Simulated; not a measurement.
**AlCo: a test of stability by relaxation**

This session takes AlCo and sets out to break the symmetry and see whether a relaxation comes back.

Computed with an electronic-structure code (DFT PBEsol, scalar-relativistic, plane waves, PAW, unless a step's input says otherwise).

2 further runs of the same task are left out: 2 set aside as unsound or not needed.

**The experiment to reproduce.**

From a printed reference work, monograph, for a bulk crystal of AlCo: lattice constant a 2.86 Å.

The runs below are set against these values where they give the same quantity.

## Step 1: The starting structure

Symmetry: Pm-3m, No. 221, cubic system. The conventional cell has a = 2.823 Å, b = 2.823 Å, c = 2.823 Å, α = 90.00°, β = 90.00°, γ = 90.00°. Al (site symmetry m-3m) has 8 Co at 2.44 Å as nearest neighbours. Co (site symmetry m-3m) is surrounded by 8 Al at 2.44 Å.

Coordinates:

```cif
data_structure
_symmetry_space_group_name_H-M 'Pm-3m'
_symmetry_Int_Tables_number 221
_cell_length_a 2.8226
_cell_length_b 2.8226
_cell_length_c 2.8226
_cell_angle_alpha 90.000
_cell_angle_beta 90.000
_cell_angle_gamma 90.000
_cell_volume 22.49
loop_
_atom_site_label
_atom_site_type_symbol
_atom_site_symmetry_multiplicity
_atom_site_Wyckoff_symbol
_atom_site_fract_x
_atom_site_fract_y
_atom_site_fract_z
_atom_site_occupancy
Al1 Al 1 a 0.00000 0.00000 0.00000 1
Co1 Co 1 b 0.50000 0.50000 0.50000 1
```

It goes back to an entry of the Materials Project.

It is built from the cell relaxed beforehand with the same method (11.24 Å³/atom).

## Step 2: Zero of the scan

input.yaml reads:

```yaml
crystal:
  lattice:
    - [2.8225855368, 0.0, 0.0]
    - [0.0, 2.8225855368, 0.0]
    - [0.0, 0.0, 5.6451710735]
  atoms:
    - { symbol: Al, position: [0.0, 0.0, 0.0] }
    - { symbol: Al, position: [0.0, 0.0, 0.5] }
    - { symbol: Co, position: [0.5, 0.5, 0.25] }
    - { symbol: Co, position: [0.5, 0.5, 0.75] }
basis:
  ecutwfc: 420
kpoints:
  mp_grid: { grid: [12, 12, 6] }
hamiltonian:
  xc: pbesol
scf:
  occupations: { method: gaussian, width: 0.15 }
output:
  forces: true
  stress: true
  eigenvalues: true
```

Run with:

```
$ dft run input.yaml --threads 1 --pin off --max-ram 2560MiB --backend cpu --events-out ev --progress --plain --runs-dir out
```

Log:

```text
Warning: RAYON_NUM_THREADS=1 ignored (pool sized by the plan → 1); use --threads N
Engine: dft, x86_64-unknown-linux-gnu
Pseudopotentials: kind: paw
Pseudopotential: Al, paw, valence charge 3, recommended cutoff 420 eV (normal), Al.paw
Pseudopotential: Co, paw, valence charge 17, recommended cutoff 420 eV (normal), Co.paw
Functional definition: PBEsol
  exchange = pbesol_x
  correlation = pbesol_c
Crystal: 4 atoms, lattice volume = 44.975 Å³
Basis set: ecut = 420 eV, 879 PW (Γ), exchange–correlation on 40×40×80 points (8 copies of the dense FFT grid, shifted against one another)
Bands: 24, of which v1, the nominal top of the filled ones, is band 20 counted from 1 (19 counted from 0)
Symmetry: 32 space group operations
Space group: Pm-3m (ITA 221), of the structure as read, at distance tolerance 3.6e-5 Å
k-points: 112 of 864
Non-local potential: Al, projectors of the file, l = 0: 2, l = 1: 2, l = 2: 1
Non-local potential: Co, projectors of the file, l = 0: 3, l = 1: 2, l = 2: 3, l = 3: 1
PAW form: soft (Blöchl's): semilocal exchange-correlation on the pseudo side does not see the compensation charge
PAW frozen core: Al, regenerated for the run's functional, and the local potential with it (the file was generated under x = pbe(κ = 0.804, μ = 0.2195149727645171), c = pbe(β = 0.06672455060314922))
PAW frozen core: Co, regenerated for the run's functional, and the local potential with it (the file was generated under x = pbe(κ = 0.804, μ = 0.2195149727645171), c = pbe(β = 0.06672455060314922))
PAW one-centre angular grid: Al, 110 points (default); XC on 64 Gauss nodes
PAW one-centre angular grid: Co, 590 points (default); XC on 64 Gauss nodes
Initial density: superposition of atomic densities (neutral atoms: chi_scale 0, normalization atom), corrected by the library's trained network
Initial wavefunctions: pseudopotential atomic-orbital guess
Functional: x = pbesol(κ = 0.804, μ = 0.12345679012345678), c = pbesol(β = 0.046)
SCF iter   1: F=—  HF=-11237.580270 eV  |F-HF|=—  |Δ(HF+E_count)|=         —  Δρ=2.75e-2  dr2=2.08e-1  ethr=1.77e-3  ⟨swp⟩=5.3  Hψ=11460  notcnv=0
preconditioner: auto → Kerker (q_TF=auto, 2.676 Å⁻¹)  [metal: Δε(μ)=0.051 eV  Ē_g=5.764 eV  σ=0.150 eV  W_gap=0.19  n_scr=16 (ndim 8)  ℏωp=27.1 eV  f_vac=0.000  D(μ)=1.61/eV (n_scr^D=16)]
SCF iter   2: F=—  HF=-11237.557092 eV  |F-HF|=—  |Δ(HF+E_count)|=   2.32e-2  Δρ=5.94e-3  dr2=1.20e-2  ethr=5.21e-4  ⟨swp⟩=2.0  Hψ=3912  notcnv=0
SCF iter   3: F=—  HF=-11237.555677 eV  |F-HF|=—  |Δ(HF+E_count)|=   1.42e-3  Δρ=1.43e-3  dr2=9.43e-4  ethr=3.00e-5  ⟨swp⟩=1.2  Hψ=2781  notcnv=0
SCF iter   4: F=—  HF=-11237.555501 eV  |F-HF|=—  |Δ(HF+E_count)|=   1.76e-4  Δρ=4.23e-4  dr2=3.29e-5  ethr=2.36e-6  ⟨swp⟩=2.0  Hψ=3663  notcnv=0
SCF iter   5: F=—  HF=-11237.555518 eV  |F-HF|=—  |Δ(HF+E_count)|=   1.65e-5  Δρ=8.41e-5  dr2=4.35e-6  ethr=8.22e-8  ⟨swp⟩=2.8  Hψ=4433  notcnv=0
SCF iter   6: F=—  HF=-11237.555516 eV  |F-HF|=—  |Δ(HF+E_count)|=   1.28e-6  Δρ=3.79e-5  dr2=5.72e-7  ethr=1.09e-8  ⟨swp⟩=1.7  Hψ=2920  notcnv=0
SCF iter   7: F=-11237.555516 eV  HF=-11237.555516 eV  |F-HF|=4.81e-9  |Δ(HF+E_count)|=   1.29e-7  Δρ=6.24e-6  dr2=6.93e-9  ethr=2.50e-10  ⟨swp⟩=4.2  Hψ=9072  notcnv=0
SCF 1 converged in 7 iterations: F = -11237.555516 eV  dr2 = 6.93e-9
SCF converged after 7 iterations
Free energy (F): -11237.555516 eV
Harris-Foulkes:  -11237.555516 eV  (|F-HF|=4.81e-9)
Internal energy: -11237.537188 eV  (E = F + TS)
E sigma→0 (E₀):  -11237.546352 eV
Entropy (-TS):   -0.018328 eV (-4.582 meV/atom)
Fermi energy:    14.851054 eV
--- Per-component energies (eV) ---
  E_band       = -552.605633
  E_kinetic    = 969.924277
  E_local      = -7274.844667  (includes V_loc(G=0)·N_el)
  E_nonlocal   = 936.959084
  E_hartree    = 3140.863100
  E_xc         = -399.402849
  E_vxc        = -473.987001  (∫ρ·V_xc dr)
  E_paw        = -3880.694613  (= ΣΔE_a)
  E_vpaw       = -992.379616  (= ΣTr[D̂ρ^β])
  E_aug_tail   = 0.000171  (compensation charges beyond the density's cutoff)
  E_ewald      = -4730.756808
  E_core_change = 0.415117  (= ΣΔE_core)
  E_smearing   = -0.018328  (= −TS)
  E_closure    = -0.000000  (closes the sum)
  Σ components = -11237.555516   (vs F -11237.555516, Δ=0.00e0)
--- Forces (eV/Å), atoms counted from 1 ---
  atom   1  Al    -0.00000000    -0.00000000    -0.00000000
  atom   2  Al    -0.00000000     0.00000000    -0.00000000
  atom   3  Co     0.00000000     0.00000000     0.00000000
  atom   4  Co     0.00000000     0.00000000     0.00000000
  max |Σ_I F_I| component: 3.75e-30 eV/Å
--- Stress (GPa, compression-positive) ---
        0.056664       0.000000       0.000000
       -0.000000       0.056664       0.000000
        0.000000       0.000000       0.056792
  P = ⅓ Tr σ = 0.0567 GPa (0.567 kbar)
--- Band table (eV; the first three rows and the last of 112) ---
  k-point 0: bands = ["-79.6145", "-79.6107", "-43.0942", "-43.0454", "-43.0454", "-43.0454", "-43.0416", "-43.0416", "3.5669", "7.9682", "8.0481", "11.7287", "11.7288", "12.3469", "13.0905", "13.0905", "14.0109", "14.0109", "14.0109", "14.1308", "15.0423", "20.9344", "20.9344", "20.9344"]
  k-point 1: bands = ["-79.6142", "-79.6110", "-43.0910", "-43.0486", "-43.0452", "-43.0452", "-43.0419", "-43.0419", "3.7015", "6.7507", "9.3241", "11.7163", "11.7668", "12.3017", "13.1426", "13.1426", "13.9366", "13.9366", "14.0188", "14.1226", "15.1314", "19.7527", "21.1218", "21.1218"]
  k-point 2: bands = ["-79.6135", "-79.6117", "-43.0820", "-43.0576", "-43.0445", "-43.0445", "-43.0426", "-43.0426", "4.1019", "5.6506", "10.5048", "11.6260", "11.8730", "12.1813", "13.2906", "13.2906", "13.7455", "13.7455", "14.0406", "14.1005", "15.5121", "17.9467", "21.6536", "21.6536"]
  k-point 111: bands = ["-79.6055", "-79.6055", "-43.0868", "-43.0868", "-43.0868", "-43.0868", "-43.0611", "-43.0611", "10.0617", "10.0617", "11.2264", "11.2264", "11.2264", "11.2264", "12.8397", "12.8397", "14.6229", "14.6229", "15.0180", "15.0180", "15.0180", "15.0180", "17.3402", "17.3402"]
```

Run time: 8.6 s. Hardware: 1 thread of Intel Xeon Platinum 8259CL at 2.50GHz (Skylake/Cascade Lake), shared host; peak memory 0.44 GiB.

The cell is repeated 2 times, 4 atoms in all. The reference gives a free energy of -11237.5555 eV, pressure 0.06 GPa, largest force 0.000 eV/Å and gap on the mesh none (metal).

## Step 3: The disturbance

A zone-boundary wave of random shape, sigma 0.02 Å. Displacements in the unstrained cell, with the mean shift removed:

```csv
atom,ux (Å),uy (Å),uz (Å)
Al1,-0.011,0.001,0.027
Al2,0.011,-0.001,-0.027
Co3,0.020,0.044,-0.008
Co4,-0.020,-0.044,0.008
```

## Step 4: The disturbed cell, one point

input.yaml reads:

```yaml
crystal:
  lattice:
    - [2.8225855368, 0.0, 0.0]
    - [0.0, 2.8225855368, 0.0]
    - [0.0, 0.0, 5.6451710735]
  atoms:
    - { symbol: Al, position: [-0.0037287736, 0.0003514744, 0.0048528978] }
    - { symbol: Al, position: [0.0037287736, -0.0003514744, 0.4951471022] }
    - { symbol: Co, position: [0.5070432469, 0.515542824, 0.2486445741] }
    - { symbol: Co, position: [0.4929567531, 0.484457176, 0.7513554259] }
basis:
  ecutwfc: 420
kpoints:
  mp_grid: { grid: [12, 12, 6] }
hamiltonian:
  xc: pbesol
scf:
  occupations: { method: gaussian, width: 0.15 }
output:
  forces: true
  stress: true
  eigenvalues: true
```

Run with:

```
$ dft run input.yaml --threads 1 --pin off --max-ram 2560MiB --backend cpu --events-out ev --progress --plain --runs-dir out
```

Log:

```text
Warning: RAYON_NUM_THREADS=1 ignored (pool sized by the plan → 1); use --threads N
Engine: dft, x86_64-unknown-linux-gnu
Pseudopotentials: kind: paw
Pseudopotential: Al, paw, valence charge 3, recommended cutoff 420 eV (normal), Al.paw
Pseudopotential: Co, paw, valence charge 17, recommended cutoff 420 eV (normal), Co.paw
Functional definition: PBEsol
  exchange = pbesol_x
  correlation = pbesol_c
Crystal: 4 atoms, lattice volume = 44.975 Å³
Basis set: ecut = 420 eV, 879 PW (Γ), exchange–correlation on 40×40×80 points (8 copies of the dense FFT grid, shifted against one another)
Bands: 24, of which v1, the nominal top of the filled ones, is band 20 counted from 1 (19 counted from 0)
Symmetry: 1 space group operations
Space group: P1 (ITA 1), of the structure as read, at distance tolerance 3.6e-5 Å
k-points: 436 of 864 (time reversal used)
Non-local potential: Al, projectors of the file, l = 0: 2, l = 1: 2, l = 2: 1
Non-local potential: Co, projectors of the file, l = 0: 3, l = 1: 2, l = 2: 3, l = 3: 1
PAW form: soft (Blöchl's): semilocal exchange-correlation on the pseudo side does not see the compensation charge
PAW frozen core: Al, regenerated for the run's functional, and the local potential with it (the file was generated under x = pbe(κ = 0.804, μ = 0.2195149727645171), c = pbe(β = 0.06672455060314922))
PAW frozen core: Co, regenerated for the run's functional, and the local potential with it (the file was generated under x = pbe(κ = 0.804, μ = 0.2195149727645171), c = pbe(β = 0.06672455060314922))
PAW one-centre angular grid: Al, 110 points (default); XC on 64 Gauss nodes
PAW one-centre angular grid: Co, 590 points (default); XC on 64 Gauss nodes
Initial density: superposition of atomic densities (neutral atoms: chi_scale 0, normalization atom), corrected by the library's trained network
Initial wavefunctions: pseudopotential atomic-orbital guess
Functional: x = pbesol(κ = 0.804, μ = 0.12345679012345678), c = pbesol(β = 0.046)
SCF iter   1: F=—  HF=-11237.542870 eV  |F-HF|=—  |Δ(HF+E_count)|=         —  Δρ=2.75e-2  dr2=2.11e-1  ethr=1.77e-3  ⟨swp⟩=5.4  Hψ=45380  notcnv=0
preconditioner: auto → Kerker (q_TF=auto, 2.676 Å⁻¹)  [metal: Δε(μ)=0.012 eV  Ē_g=5.761 eV  σ=0.150 eV  W_gap=0.04  n_scr=16 (ndim 8)  ℏωp=27.1 eV  f_vac=0.000  D(μ)=1.62/eV (n_scr^D=16)]
SCF iter   2: F=—  HF=-11237.519564 eV  |F-HF|=—  |Δ(HF+E_count)|=   2.33e-2  Δρ=6.06e-3  dr2=1.31e-2  ethr=5.28e-4  ⟨swp⟩=2.0  Hψ=15317  notcnv=0
SCF iter   3: F=—  HF=-11237.518131 eV  |F-HF|=—  |Δ(HF+E_count)|=   1.43e-3  Δρ=1.46e-3  dr2=1.15e-3  ethr=3.27e-5  ⟨swp⟩=1.0  Hψ=10534  notcnv=0
SCF iter   4: F=—  HF=-11237.517947 eV  |F-HF|=—  |Δ(HF+E_count)|=   1.84e-4  Δρ=4.51e-4  dr2=7.19e-5  ethr=2.87e-6  ⟨swp⟩=2.0  Hψ=13897  notcnv=0
SCF iter   5: F=—  HF=-11237.517964 eV  |F-HF|=—  |Δ(HF+E_count)|=   1.70e-5  Δρ=1.07e-4  dr2=7.93e-6  ethr=1.80e-7  ⟨swp⟩=1.6  Hψ=14962  notcnv=0
SCF iter   6: F=—  HF=-11237.517962 eV  |F-HF|=—  |Δ(HF+E_count)|=   1.80e-6  Δρ=1.00e-4  dr2=5.18e-6  ethr=1.98e-8  ⟨swp⟩=2.4  Hψ=16603  notcnv=0
SCF iter   7: F=-11237.517962 eV  HF=-11237.517962 eV  |F-HF|=7.95e-8  |Δ(HF+E_count)|=   4.11e-7  Δρ=1.31e-5  dr2=8.74e-8  ethr=2.50e-10  ⟨swp⟩=4.0  Hψ=41882  notcnv=0
SCF 1 converged in 7 iterations: F = -11237.517962 eV  dr2 = 8.74e-8
SCF converged after 7 iterations
Free energy (F): -11237.517962 eV
Harris-Foulkes:  -11237.517962 eV  (|F-HF|=7.95e-8)
Internal energy: -11237.499528 eV  (E = F + TS)
E sigma→0 (E₀):  -11237.508745 eV
Entropy (-TS):   -0.018434 eV (-4.608 meV/atom)
Fermi energy:    14.843002 eV
--- Per-component energies (eV) ---
  E_band       = -552.674046
  E_kinetic    = 970.029176
  E_local      = -7275.639187  (includes V_loc(G=0)·N_el)
  E_nonlocal   = 937.086762
  E_hartree    = 3141.199094
  E_xc         = -399.418142
  E_vxc        = -474.004674  (∫ρ·V_xc dr)
  E_paw        = -3880.788681  (= ΣΔE_a)
  E_vpaw       = -992.542050  (= ΣTr[D̂ρ^β])
  E_aug_tail   = 0.000153  (compensation charges beyond the density's cutoff)
  E_ewald      = -4730.383820
  E_core_change = 0.415117  (= ΣΔE_core)
  E_smearing   = -0.018434  (= −TS)
  E_closure    = 0.000000  (closes the sum)
  Σ components = -11237.517962   (vs F -11237.517962, Δ=0.00e0)
--- Forces (eV/Å), atoms counted from 1 ---
  atom   1  Al     0.10633467     0.01883363    -0.48517605
  atom   2  Al    -0.07842569     0.03414207     0.47033251
  atom   3  Co    -0.20945642    -0.45600238     0.11894838
  atom   4  Co     0.18154993     0.40303215    -0.10410987
  max |Σ_I F_I| component: 5.47e-6 eV/Å
--- Stress (GPa, compression-positive) ---
        0.384763       0.148071      -0.068610
        0.148071       0.303139      -0.050676
       -0.068610      -0.050676       0.529891
  P = ⅓ Tr σ = 0.4059 GPa (4.059 kbar)
--- Band table (eV; the first three rows and the last of 436) ---
  k-point 0: bands = ["-79.6519", "-79.5751", "-43.1067", "-43.0931", "-43.0921", "-43.0351", "-42.9977", "-42.9962", "3.5625", "7.9693", "8.0495", "11.7130", "11.7332", "12.3522", "13.0856", "13.0931", "13.9688", "14.0027", "14.0072", "14.1660", "15.0310", "20.9339", "20.9386", "20.9525"]
  k-point 1: bands = ["-79.6519", "-79.5751", "-43.1048", "-43.0930", "-43.0920", "-43.0372", "-42.9977", "-42.9962", "3.6964", "6.7537", "9.3235", "11.7196", "11.7491", "12.3091", "13.1369", "13.1445", "13.9281", "13.9345", "13.9742", "14.1613", "15.1239", "19.7567", "21.1190", "21.1329"]
  k-point 2: bands = ["-79.6518", "-79.5751", "-43.1008", "-43.0926", "-43.0916", "-43.0420", "-42.9978", "-42.9962", "4.0935", "5.6575", "10.5005", "11.6306", "11.8432", "12.1995", "13.2809", "13.2881", "13.7427", "13.7495", "13.9835", "14.1513", "15.5100", "17.9516", "21.6379", "21.6483"]
  k-point 435: bands = ["-79.6447", "-79.5681", "-43.1378", "-43.1358", "-43.0871", "-43.0425", "-43.0394", "-43.0342", "9.9090", "10.2066", "11.1929", "11.1986", "11.2503", "11.2555", "12.8099", "12.8835", "14.5627", "14.6775", "14.9027", "14.9163", "15.1031", "15.1178", "17.2836", "17.4057"]
```

Run time: 49 s. Hardware: 1 thread of Intel Xeon Platinum 8259CL at 2.50GHz (Skylake/Cascade Lake), shared host; peak memory 0.74 GiB.

(Part 1 of 2 ends here.)
